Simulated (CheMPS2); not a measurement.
# DMRG/STO-3G (ground state) run of doublet [BF3]−

Aim: a single-point energy of doublet [BF3]−. 

The calculation is run with CheMPS2 1.8.12.

2 further runs of the same task are left out: 2 that didn't finish.

### 1 The structure to begin with

[BF3]− has 4 atoms, charge -1, and is taken as a doublet. SMILES of the parent species: `FB(F)F`. The coordinates come from a GFN2-xTB relaxation. That shape belongs to the parent species and isn't relaxed for this state.

Bond lengths: F1–B2 1.300 Å, B2–F3 1.300 Å, B2–F4 1.300 Å. Angles: F1–B2–F3 120.0°, F1–B2–F4 120.0°, F3–B2–F4 120.0°.

### 2 The energy at DMRG/STO-3G (ground state)

integrals.py

```python
from pyscf import ao2mo, gto, mcscf, mp, scf
from pyscf.tools import fcidump

mol = gto.M(atom="""
F      0.539490     0.208970     1.164320
B     -0.000530     0.000030     0.000310
F     -0.262760    -1.213240    -0.386460
F     -0.276200     1.004240    -0.778170
""", basis="sto-3g", charge=-1, spin=1, verbose=3, max_memory=2000)
print("nao = %d" % (mol.nao))
mf = scf.ROHF(mol)
mf.conv_tol = 1e-10
mf.max_cycle = 200
mf.kernel()
if not mf.converged:
    mf = mf.newton().run(mf.mo_coeff, mf.mo_occ)
print(f"E(SCF) = {mf.e_tot:.10f}")
occ_no, mo = mcscf.addons.make_natural_orbitals(mp.MP2(mf.to_uhf(), frozen=4).run())
mf.mo_coeff = mo
cas = mcscf.CASCI(mf, 16, 25)
h1, ecore = cas.get_h1eff()
fcidump.from_integrals("FCIDUMP", h1, cas.get_h2eff(), 16, 25, nuc=ecore, ms=1)
ci = mcscf.CASCI(mf, 16, (13, 12))
ci.fix_spin_(ss=0.75)
ci.fcisolver.conv_tol = 1e-10
ci.fcisolver.max_cycle = 200
ci.kernel()
print(f"FCI energy = {ci.e_tot:.10f}")
```

dmrg.input

```
FCIDUMP = FCIDUMP
GROUP = 0
MULTIPLICITY = 2
NELECTRONS = 25
IRREP = 0
EXCITATION = 0
SWEEP_STATES = 300, 400, 400
SWEEP_ENERGY_CONV = 1e-04, 1e-04, 1e-06
SWEEP_MAX_SWEEPS = 1, 1, 6
SWEEP_NOISE_PREFAC = 0.05, 0.005, 0.0
SWEEP_DVDSON_RTOL = 3e-04, 3e-04, 3e-05
NOCC = 0
NACT = 16
NVIR = 0
MOLCAS_FIEDLER = TRUE
PRINT_CORR = TRUE
TMP_FOLDER = .
```

Launch:

```sh
$ python integrals.py && chemps2 --file=dmrg.input
```

Q: Predict the results. Wanted: total energy.

**Answer.** As computed:

Level: DMRG/STO-3G (ground state), 4 core orbitals frozen.

| quantity | value |
| --- | --- |
| total energy | -318.39812 Eh |

**Sources of the measured values.**

Boron trifluoride is a planar molecule of $D_{3h}$ symmetry. A compiled B–F distance, obtained from electron diffraction and infrared data, is $1.313$ Å [8].

Compiled vibrational fundamentals for the isotopologue $^{10}$BF$_3$ are $888\ \mathrm{cm^{-1}}$ for $\nu_1$ ($A_1'$), $718\ \mathrm{cm^{-1}}$ for $\nu_2$ ($A_2''$), $1505\ \mathrm{cm^{-1}}$ for $\nu_3$ ($E'$) and $482\ \mathrm{cm^{-1}}$ for $\nu_4$ ($E'$) [6]. In absolute terms the boron mass matters most for $\nu_3$, which lies some $50\ \mathrm{cm^{-1}}$ lower in the more abundant $^{11}$BF$_3$, whereas $\nu_1$ leaves the boron atom at rest and is almost unaffected. Compared with a static calculation, vibrational averaging lengthens the bond by a few thousandths of an ångström, and anharmonicity places the fundamentals about 1–2 % below the harmonic wavenumbers.

The compiled enthalpy of formation of the gas from the elements is $-271.082\ \mathrm{kcal\,mol^{-1}}$ at 0 K [1] and $-1135.95 \pm 0.8\ \mathrm{kJ\,mol^{-1}}$ at 298.15 K [2]. The standard molar entropy of the gas at 298.15 K is given as $254.12\ \mathrm{J\,mol^{-1}\,K^{-1}}$ [5].

Compiled ionisation energies from ultraviolet photoelectron spectroscopy cover four bands. The first, assigned to $1a_2'$, has an adiabatic energy of $15.57 \pm 0.02$ eV and a vertical energy of $15.95 \pm 0.02$ eV [4]. In the same order, the values are $16.30 \pm 0.01$ and $16.67 \pm 0.01$ eV for $1e''$, $16.92 \pm 0.01$ and $17.14 \pm 0.01$ eV for $3e'$, and $18.98 \pm 0.01$ and $19.13 \pm 0.02$ eV for $1a_2''$ [4]. The assignment of the first three bands is disputed: another study gives them to $3e'$, $1a_2'$ and $1e''$, in that order [4]. The gap between adiabatic and vertical energies narrows from $0.38$ eV in the first band to $0.15$ eV in the last.

Vacuum-ultraviolet absorption was measured with synchrotron radiation on gas enriched in $^{10}$B, at pressures up to 101 kPa; the uncertainty of $\pm 0.25$ nm on each peak reflects the spectrometer resolution [3]. The absorption in this range is very weak. Peaks occur at $137.88$, $139.41$ and $140.76$ nm in one band, and at $154.56$, $157.37$ and $159.95$ nm in a second [3]. A third band has peaks at $193.97$, $195.59$, $197.04$, $198.62$, $200.16$, $201.70$ and $203.37$ nm, tentatively read as a vibrational series of a transition that changes the molecular symmetry [3]. Neighbouring peaks in this band are about $0.05$ eV apart; if the reading is right, they mark vibronic levels, and no single one gives the vertical excitation energy. At shorter wavelengths, earlier work quoted in the same paper found its longest-wavelength distinctive feature at 95 nm, with a peak cross section of 45 Mb [3].

The compiled average dipole polarizability of the ground state is $3.31 \times 10^{-24}\ \mathrm{cm^3}$ [7]. This is well above the usual electronic polarizability, about $2.4 \times 10^{-24}\ \mathrm{cm^3}$, and is unsuited to comparison with a purely electronic result.

Compiled nuclear magnetic resonance data give a $^{19}$F shift of $-131$ ppm relative to CFCl$_3$, a $^{11}$B shift of $10$ ppm relative to Et$_2$O·BF$_3$, and a one-bond $^{11}$B–$^{19}$F coupling of $15$ Hz [9].

Sources

[1] a printed reference work, on thermochemical data of barium, beryllium, bismuth, boron compounds
[2] a printed reference work, on standard thermochemical values of elements and compounds
[3] "High-resolution, vacuum-ultraviolet absorption spectrum of boron trifluoride" (2014, arXiv:1410.4737)
[4] a printed reference work, on ultraviolet photoelectron ionization energies of small molecules
[5] a printed reference work, on thermodynamic functions of common elements and compounds
[6] a printed reference work, on vibrational frequencies of planar XY3 molecules and ions
[7] a printed reference work, on average electric dipole polarizabilities of molecules
[8] a printed reference work, on gas-phase structures of small inorganic molecules
[9] a printed reference work, on NMR chemical shifts and coupling constants of heteronuclei

Time and hardware: the CheMPS2 run behind this (4 atoms in its input) took 2.9 min of wall time on one thread of Arm Neoverse V2. The host was shared, so the time is rough.
